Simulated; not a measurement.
**LaS (rocksalt): from the first guess to the electronic structure**

What volume does LaS (rocksalt) take, and is it a metal or an insulator at this level? The pressure is brought towards zero step by step, and the electronic structure follows.

Program: an electronic-structure code. Level of theory: DFT HSE06, scalar-relativistic, plane waves, PAW (the target; the first runs use scalar-relativistic PBE). These are calculated values, not measurements.

**What was measured.**

Synchrotron X-ray diffraction on LaS powder at ambient pressure gives a cubic lattice constant of 5.852 Å [5]. A polycrystalline, partly amorphous film about 1 micron thick, grown on Si(100) by pulsed laser deposition at 100 °C, gives 5.863 ± 0.007 Å by X-ray diffraction, which its source calls close to the bulk value of 5.857 ± 0.002 Å [4]. The powder value is the better reference for the bulk crystal. Compiled densities are 5.61 g/cm³ (X-ray, from work of 1964) [7], 5.75 g/cm³ [6] and 5.86 g/cm³ (X-ray, from work of 1957) [8]. The powder lattice constant implies about 5.7 g/cm³, so the first is about 1% low and the last, about 3% high, is doubtful. The compiled linear thermal expansion coefficient is 11.6 × 10⁻⁶ /K at room temperature [3]. Under pressure, powder in a diamond anvil cell transforms from the NaCl type to the CsCl type at 27–28 GPa, as seen by synchrotron diffraction [5].

Raman scattering at 295 K, excited at 488 nm in a polycrystalline film on InP(100), shows a disorder-induced acoustic peak at about 86 cm⁻¹ and a shoulder at about 108 cm⁻¹ [4]. With the help of neutron-measured phonon dispersion, the peak is assigned primarily to transverse and longitudinal acoustic phonons at X and K, and the shoulder mainly to those at L [4]. Both therefore belong beside calculated zone-boundary acoustic frequencies, not zone-centre modes. Reference works give a standard formation enthalpy of −456.0 kJ/mol [1, 2], a standard entropy of 73.2 J/(mol K) [2] and a molar heat capacity of 59.0 J/(K mol) at 298.15 K [1]. The heat capacity is doubtful, as it lies well above the Dulong–Petit limit of roughly 50 J/(K mol) for two atoms per formula unit, and LaS has no 4f electrons to account for the excess. Rare-earth monosulfides can depart from 1:1 stoichiometry, and these compiled figures are not fine tests of a calculation.

Sources

[1] a printed reference work, on standard thermochemical properties of inorganic substances
[2] a printed reference work, on standard thermodynamic properties of inorganic substances
[3] a printed reference work, on thermal expansion coefficients of inorganic crystals
[4] "Rare-earth monosulfides as durable and efficient cold cathodes" (2011, arXiv:1107.2547)
[5] "Elastic constants and high-pressure structural transitions in lanthanum monochalcogenides from experiment and theory" (2007, arXiv:cond-mat/0701778)
[6] a printed reference work, on gas porosity and non-metallic inclusions in castings
[7] a printed reference work, on densities of silicides, phosphides and sulfides
[8] a printed reference work, on densities of refractory silicides, phosphides and sulfides

The values used for the comparison:

“Elastic constants and high-pressure structural transitions in lanthanum monochalcogenides from experiment and theory”, 2007, arxiv:cond-mat/0701778 reports, for a powder of LaS: lattice constant a 5.852 Å.

The runs below are set against these values where they give the same quantity.

## 1. The starting structure

Symmetry: Fm-3m, No. 225, cubic system. Conventional cell: a = 5.861 Å, b = 5.861 Å, c = 5.861 Å, α = 90.00°, β = 90.00°, γ = 90.00°. La (site symmetry m-3m) has 6 S at 2.93 Å as nearest neighbours. Around S (site symmetry m-3m) lie 6 La at 2.93 Å.

As a file:

```cif
data_structure
_symmetry_space_group_name_H-M 'Fm-3m'
_symmetry_Int_Tables_number 225
_cell_length_a 5.8614
_cell_length_b 5.8614
_cell_length_c 5.8614
_cell_angle_alpha 90.000
_cell_angle_beta 90.000
_cell_angle_gamma 90.000
_cell_volume 201.38
loop_
_atom_site_label
_atom_site_type_symbol
_atom_site_symmetry_multiplicity
_atom_site_Wyckoff_symbol
_atom_site_fract_x
_atom_site_fract_y
_atom_site_fract_z
_atom_site_occupancy
La1 La 4 b 0.50000 0.00000 0.00000 1
S1 S 4 a 0.00000 0.00000 0.00000 1
```

## 2. The first run (PBE, 6×6×6 mesh)

Input file input.yaml:

```yaml
crystal:
  lattice:
    - [0.0, 2.9307062698, 2.9307062698]
    - [2.9307062698, 0.0, 2.9307062698]
    - [2.9307062698, 2.9307062698, 0.0]
  atoms:
    - { symbol: La, position: [0.5, 0.5, 0.5] }
    - { symbol: S, position: [0.0, 0.0, 0.0] }
basis:
  ecutwfc: 420
  ecutrho_ratio: 4
kpoints:
  mp_grid: { grid: [6, 6, 6] }
hamiltonian:
  xc: pbe
scf:
  occupations: { method: gaussian, width: 0.05 }
output:
  forces: true
  stress: true
  eigenvalues: true
```

The run is started by

```sh
$ dft run input.yaml --threads 4 --pin off --max-ram 8192MiB --backend cpu --events-out ev --progress --plain --runs-dir out
```

The log of the run (excerpt; [...] marks lines left out):

```text
Warning: RAYON_NUM_THREADS=4 ignored (pool sized by the plan → 4); use --threads N
[...]
Pseudopotentials: kind: paw
Pseudopotential: La, paw, valence charge 11, recommended cutoff 420 eV (normal), La.paw
Pseudopotential: S, paw, valence charge 6, recommended cutoff 420 eV (normal), S.paw
Functional definition: PBE
[...]
Crystal: 2 atoms, lattice volume = 50.344 Å³
Basis set: ecut = 420 eV, 941 PW (Γ), exchange–correlation on 60×60×60 points (8 copies of the dense FFT grid, shifted against one another)
Bands: 13, of which v1, the nominal top of the filled ones, is band 9 counted from 1 (8 counted from 0)
Symmetry: 48 space group operations
Space group: Fm-3m (ITA 225), of the structure as read, at distance tolerance 3.7e-5 Å
k-points: 16 of 216
[...]
SCF iter   1: F=—  HF=-7156.524390 eV  |F-HF|=—  |Δ(HF+E_count)|=         —  Δρ=1.38e-3  dr2=7.76e-4  ethr=1.77e-3  ⟨swp⟩=4.3  Hψ=1038  notcnv=0
[...]
SCF iter   6: F=-7156.523650 eV  HF=-7156.523650 eV  |F-HF|=2.26e-10  |Δ(HF+E_count)|=   3.68e-7  Δρ=4.09e-6  dr2=6.47e-9  ethr=5.88e-10  ⟨swp⟩=5.5  Hψ=922  notcnv=0
[...]
SCF converged after 6 iterations
Free energy (F): -7156.523650 eV
[...]
E sigma→0 (E₀):  -7156.522331 eV
Entropy (-TS):   -0.002638 eV (-1.319 meV/atom)
Fermi energy:    11.831283 eV
[...]
--- Forces (eV/Å), atoms counted from 1 ---
  atom   1  La     0.00000000    -0.00000000    -0.00000000
  atom   2  S     -0.00000000     0.00000000     0.00000000
[...]
--- Stress (GPa, compression-positive) ---
        0.796926      -0.000000      -0.000000
       -0.000000       0.796926       0.000000
        0.000000       0.000000       0.796926
  P = ⅓ Tr σ = 0.7969 GPa (7.969 kbar)
--- Band table (eV; the first three rows and the last of 16) ---
  k-point 0: bands = ["-21.3805", "-4.8932", "-4.8932", "-4.8932", "-2.2134", "8.4270", "8.4270", "8.4270", "11.9035", "11.9035", "11.9035", "12.8657", "12.8657"]
[...]
```

Wall time 0.65 s (4 threads of Intel Xeon Platinum 8259CL at 2.50GHz (Skylake/Cascade Lake), shared host); peak memory 0.39 GiB.

Result: volume 25.172 Å³/atom, pressure 0.80 GPa, a metal on this mesh.

## 3. Next volume: 25.306 Å³/atom (PBE, 6×6×6 mesh)

Changes to input.yaml since step 2:

```diff
@@ -2,5 +2,5 @@
   lattice:
-    - [0.0, 2.9307062698, 2.9307062698]
-    - [2.9307062698, 0.0, 2.9307062698]
-    - [2.9307062698, 2.9307062698, 0.0]
+    - [0.0, 2.9358872276, 2.9358872276]
+    - [2.9358872276, 0.0, 2.9358872276]
+    - [2.9358872276, 2.9358872276, 0.0]
   atoms:
```

The run is started by

```sh
$ dft run input.yaml --threads 4 --pin off --max-ram 8192MiB --backend cpu --events-out ev --progress --plain --runs-dir out
```

The log of the run (excerpt; [...] marks lines left out):

```text
Warning: RAYON_NUM_THREADS=4 ignored (pool sized by the plan → 4); use --threads N
[...]
[... 4 set-up lines as earlier in the session ...]
[...]
Crystal: 2 atoms, lattice volume = 50.611 Å³
Basis set: ecut = 420 eV, 965 PW (Γ), exchange–correlation on 60×60×60 points (8 copies of the dense FFT grid, shifted against one another)
Bands: 13, of which v1, the nominal top of the filled ones, is band 9 counted from 1 (8 counted from 0)
[... 2 set-up lines as earlier in the session ...]
k-points: 16 of 216
[...]
SCF iter   1: F=—  HF=-7156.525452 eV  |F-HF|=—  |Δ(HF+E_count)|=         —  Δρ=1.39e-3  dr2=8.04e-4  ethr=1.77e-3  ⟨swp⟩=4.3  Hψ=1036  notcnv=0
[...]
SCF iter   6: F=-7156.524612 eV  HF=-7156.524612 eV  |F-HF|=2.62e-9  |Δ(HF+E_count)|=   4.50e-7  Δρ=4.05e-6  dr2=5.84e-9  ethr=5.88e-10  ⟨swp⟩=5.6  Hψ=960  notcnv=0
[...]
SCF converged after 6 iterations
Free energy (F): -7156.524612 eV
[...]
E sigma→0 (E₀):  -7156.523295 eV
Entropy (-TS):   -0.002634 eV (-1.317 meV/atom)
Fermi energy:    11.764902 eV
[...]
--- Forces (eV/Å), atoms counted from 1 ---
  atom   1  La     0.00000000    -0.00000000    -0.00000000
  atom   2  S     -0.00000000     0.00000000     0.00000000
[...]
--- Stress (GPa, compression-positive) ---
        0.356550       0.000000       0.000000
       -0.000000       0.356550      -0.000000
        0.000000      -0.000000       0.356550
  P = ⅓ Tr σ = 0.3566 GPa (3.566 kbar)
--- Band table (eV; the first three rows and the last of 16) ---
  k-point 0: bands = ["-21.4644", "-4.9785", "-4.9785", "-4.9785", "-2.2713", "8.3613", "8.3613", "8.3613", "11.8388", "11.8388", "11.8388", "12.7949", "12.7949"]
[...]
```

Wall time 0.66 s (4 threads of Intel Xeon Platinum 8259CL at 2.50GHz (Skylake/Cascade Lake), shared host); peak memory 0.39 GiB.

Read off: volume 25.306 Å³/atom, pressure 0.36 GPa, no gap.

## 4. First run at HSE06

Changes to input.yaml since step 3:

```diff
@@ -14,3 +14,3 @@
 hamiltonian:
-  xc: pbe
+  xc: hse06
 scf:
```

The run is started by

```sh
$ dft run input.yaml --threads 4 --pin off --max-ram 8192MiB --backend cpu --events-out ev --progress --plain --runs-dir out
```

The log of the run (excerpt; [...] marks lines left out):

```text
Warning: output.stress: scf.convergence.dr2_threshold = 1e-7 eV (the SCF's general default) is looser than the 2e-10 eV advised for a printed stress (1e-10 eV for each atom of the cell: 2). What an SCF threshold leaves in a stress goes as its square root, and in the free energy as the [...]
Warning: output.stress: scf.exx.energy_threshold = 1e-6 eV is looser than the 2e-8 eV advised for a stress under a hybrid functional (1e-8 eV for each atom of the cell: 2). Every SCF of the exchange loop can meet its threshold on dr2 while the loop round them stops early: no threshold on [...]
Warning: RAYON_NUM_THREADS=4 ignored (pool sized by the plan → 4); use --threads N
[...]
[... 3 set-up lines as earlier in the session ...]
Functional definition: HSE06
[...]
Crystal: 2 atoms, lattice volume = 50.611 Å³
Basis set: ecut = 420 eV, 965 PW (Γ), exchange–correlation on 60×60×60 points (8 copies of the dense FFT grid, shifted against one another)
[...]
SCF iter   4: F=-7161.755734 eV  HF=-7161.755734 eV  |F-HF|=6.25e-10  |Δ(HF+E_count)|=   5.31e-8  Δρ=1.27e-6  dr2=1.02e-9  ethr=2.45e-11  ⟨swp⟩=6.0  Hψ=835  notcnv=0  defer=32
[...]
hybrid outer 2: dexx = +6.103e-7 eV, tail = 7.48e-9 eV, Δε = 3.29e-3 eV (about 6.51e-5 eV left of the loop's levels)
hybrid SCF converged: 2 outer / 11 inner (+7 warm-up), last move |dexx| = 6.10e-7 eV, tail = 7.48e-9 eV
Stability not checked: this state was not tested for a lower state beside it, because the functional holds exact exchange (a hybrid, or Hartree-Fock), whose exchange loop this test does not read (fock_operator; see scf.lower_state_search)
Free energy (F): -7161.755734 eV
Frozen-core exchange: fock
[...]
E sigma→0 (E₀):  -7161.754778 eV
Entropy (-TS):   -0.001913 eV (-0.956 meV/atom)
Fermi energy:    12.057438 eV
[...]
--- Forces (eV/Å), atoms counted from 1 ---
  atom   1  La     0.00000000    -0.00000000    -0.00000000
  atom   2  S     -0.00000000     0.00000000     0.00000000
[...]
--- Stress (GPa, compression-positive) ---
       -0.734819      -0.000000      -0.000000
        0.000000      -0.734819      -0.000000
        0.000000       0.000000      -0.734819
  P = ⅓ Tr σ = -0.7348 GPa (-7.348 kbar)
--- Band table (eV; the first three rows and the last of 16) ---
  k-point 0: bands = ["-24.3318", "-6.6820", "-6.6820", "-6.6820", "-4.0353", "7.7786", "7.7786", "7.7786", "12.0152", "12.0152", "12.0152", "13.1456", "13.1456"]
[...]
```

Run time: 23 s. Hardware: 4 threads of Intel Xeon Platinum 8259CL at 2.50GHz (Skylake/Cascade Lake), shared host; peak memory 1.6 GiB.

This gives: volume 25.306 Å³/atom, pressure -0.73 GPa, no gap.

## 5. Stepping to 25.182 Å³/atom

Changes to input.yaml since step 4:

```diff
@@ -2,5 +2,5 @@
   lattice:
-    - [0.0, 2.9358872276, 2.9358872276]
-    - [2.9358872276, 0.0, 2.9358872276]
-    - [2.9358872276, 2.9358872276, 0.0]
+    - [0.0, 2.9310852754, 2.9310852754]
+    - [2.9310852754, 0.0, 2.9310852754]
+    - [2.9310852754, 2.9310852754, 0.0]
   atoms:
```

The run is started by

```sh
$ dft run input.yaml --threads 4 --pin off --max-ram 8192MiB --backend cpu --events-out ev --progress --plain --runs-dir out
```

The log of the run (excerpt; [...] marks lines left out):

```text
Warning: output.stress: scf.convergence.dr2_threshold = 1e-7 eV (the SCF's general default) is looser than the 2e-10 eV advised for a printed stress (1e-10 eV for each atom of the cell: 2). What an SCF threshold leaves in a stress goes as its square root, and in the free energy as the [...]
Warning: output.stress: scf.exx.energy_threshold = 1e-6 eV is looser than the 2e-8 eV advised for a stress under a hybrid functional (1e-8 eV for each atom of the cell: 2). Every SCF of the exchange loop can meet its threshold on dr2 while the loop round them stops early: no threshold on [...]
Warning: RAYON_NUM_THREADS=4 ignored (pool sized by the plan → 4); use --threads N
[...]
[... 4 set-up lines as earlier in the session ...]
[...]
Crystal: 2 atoms, lattice volume = 50.363 Å³
Basis set: ecut = 420 eV, 941 PW (Γ), exchange–correlation on 60×60×60 points (8 copies of the dense FFT grid, shifted against one another)
[...]
SCF iter   4: F=-7161.756549 eV  HF=-7161.756549 eV  |F-HF|=6.82e-11  |Δ(HF+E_count)|=   2.19e-9  Δρ=4.49e-7  dr2=4.77e-9  ethr=2.59e-11  ⟨swp⟩=4.8  Hψ=579  notcnv=0  defer=12
[...]
hybrid outer 2: dexx = +5.317e-7 eV, tail = 1.48e-8 eV, Δε = 3.28e-3 eV (about 9.30e-5 eV left of the loop's levels)
hybrid SCF converged: 2 outer / 11 inner (+9 warm-up), last move |dexx| = 5.32e-7 eV, tail = 1.48e-8 eV
Stability not checked: this state was not tested for a lower state beside it, because the functional holds exact exchange (a hybrid, or Hartree-Fock), whose exchange loop this test does not read (fock_operator; see scf.lower_state_search)
Free energy (F): -7161.756549 eV
Frozen-core exchange: fock
[...]
E sigma→0 (E₀):  -7161.755603 eV
Entropy (-TS):   -0.001892 eV (-0.946 meV/atom)
Fermi energy:    12.118179 eV
[...]
--- Forces (eV/Å), atoms counted from 1 ---
  atom   1  La     0.00000000    -0.00000000    -0.00000000
  atom   2  S     -0.00000000     0.00000000     0.00000000
[...]
--- Stress (GPa, compression-positive) ---
       -0.318002       0.000000      -0.000000
       -0.000000      -0.318002       0.000000
        0.000000      -0.000000      -0.318002
  P = ⅓ Tr σ = -0.3180 GPa (-3.180 kbar)
--- Band table (eV; the first three rows and the last of 16) ---
  k-point 0: bands = ["-24.2523", "-6.6013", "-6.6013", "-6.6013", "-3.9829", "7.8394", "7.8394", "7.8394", "12.0749", "12.0749", "12.0749", "13.2114", "13.2114"]
[...]
```

It took 21 s on 4 threads of Intel Xeon Platinum 8259CL at 2.50GHz (Skylake/Cascade Lake), shared host; peak memory 1.6 GiB.

Read off: volume 25.182 Å³/atom, pressure -0.32 GPa, metallic.

## 6. Next volume: 25.089 Å³/atom

Changes to input.yaml since step 5:

```diff
@@ -2,5 +2,5 @@
   lattice:
-    - [0.0, 2.9310852754, 2.9310852754]
-    - [2.9310852754, 0.0, 2.9310852754]
-    - [2.9310852754, 2.9310852754, 0.0]
+    - [0.0, 2.9274969268, 2.9274969268]
+    - [2.9274969268, 0.0, 2.9274969268]
+    - [2.9274969268, 2.9274969268, 0.0]
   atoms:
```

The run is started by

```sh
$ dft run input.yaml --threads 4 --pin off --max-ram 8192MiB --backend cpu --events-out ev --progress --plain --runs-dir out
```

The log of the run (excerpt; [...] marks lines left out):

```text
Warning: output.stress: scf.convergence.dr2_threshold = 1e-7 eV (the SCF's general default) is looser than the 2e-10 eV advised for a printed stress (1e-10 eV for each atom of the cell: 2). What an SCF threshold leaves in a stress goes as its square root, and in the free energy as the [...]
Warning: output.stress: scf.exx.energy_threshold = 1e-6 eV is looser than the 2e-8 eV advised for a stress under a hybrid functional (1e-8 eV for each atom of the cell: 2). Every SCF of the exchange loop can meet its threshold on dr2 while the loop round them stops early: no threshold on [...]
Warning: RAYON_NUM_THREADS=4 ignored (pool sized by the plan → 4); use --threads N
[...]
[... 4 set-up lines as earlier in the session ...]
[...]
Crystal: 2 atoms, lattice volume = 50.179 Å³
Basis set: ecut = 420 eV, 941 PW (Γ), exchange–correlation on 60×60×60 points (8 copies of the dense FFT grid, shifted against one another)
[...]
SCF iter   4: F=-7161.756739 eV  HF=-7161.756739 eV  |F-HF|=2.28e-10  |Δ(HF+E_count)|=   2.43e-9  Δρ=6.01e-7  dr2=5.71e-9  ethr=3.26e-11  ⟨swp⟩=4.6  Hψ=594  notcnv=0  defer=10
[...]
hybrid outer 2: dexx = +4.916e-7 eV, tail = 1.68e-8 eV, Δε = 3.27e-3 eV (about 9.92e-5 eV left of the loop's levels)
hybrid SCF converged: 2 outer / 11 inner (+8 warm-up), last move |dexx| = 4.92e-7 eV, tail = 1.68e-8 eV
Stability not checked: this state was not tested for a lower state beside it, because the functional holds exact exchange (a hybrid, or Hartree-Fock), whose exchange loop this test does not read (fock_operator; see scf.lower_state_search)
Free energy (F): -7161.756739 eV
Frozen-core exchange: fock
[...]
E sigma→0 (E₀):  -7161.755800 eV
Entropy (-TS):   -0.001878 eV (-0.939 meV/atom)
Fermi energy:    12.163760 eV
[...]
--- Forces (eV/Å), atoms counted from 1 ---
  atom   1  La     0.00000000    -0.00000000     0.00000000
  atom   2  S     -0.00000000     0.00000000    -0.00000000
[...]
--- Stress (GPa, compression-positive) ---
       -0.000749      -0.000000       0.000000
        0.000000      -0.000749       0.000000
        0.000000       0.000000      -0.000749
  P = ⅓ Tr σ = -0.0007 GPa (-0.007 kbar)
--- Band table (eV; the first three rows and the last of 16) ---
  k-point 0: bands = ["-24.1926", "-6.5408", "-6.5408", "-6.5408", "-3.9435", "7.8851", "7.8851", "7.8851", "12.1198", "12.1198", "12.1198", "13.2608", "13.2608"]
[...]
```

Wall time 21 s (4 threads of Intel Xeon Platinum 8259CL at 2.50GHz (Skylake/Cascade Lake), shared host); peak memory 1.6 GiB.

Result: volume 25.089 Å³/atom, pressure 0.00 GPa, a metal on this mesh.

## 7. The volume search in one table

| step | level | mesh | relaxed | volume (Å³/atom) | pressure (GPa) |
| --- | --- | --- | --- | --- | --- |
| 2 | PBE | 6×6×6 | nothing | 25.172 | 0.80 |
| 3 | PBE | 6×6×6 | nothing | 25.306 | 0.36 |
| 4 | HSE06 | 6×6×6 | nothing | 25.306 | -0.73 |
| 5 | HSE06 | 6×6×6 | nothing | 25.182 | -0.32 |
| 6 | HSE06 | 6×6×6 | nothing | 25.089 | 0.00 |

The cell before and after:

| cell as typed | before | after | change |
| --- | --- | --- | --- |
| a (Å) | 4.145 | 4.140 | -0.1 % |
| b (Å) | 4.145 | 4.140 | -0.1 % |
| c (Å) | 4.145 | 4.140 | -0.1 % |
| volume (Å³/atom) | 25.172 | 25.089 | -0.3 % |
| shortest distance (Å) | 2.931 | 2.927 | -0.1 % |
| space group | Fm-3m | Fm-3m | same |

[end of part 1 of 2]
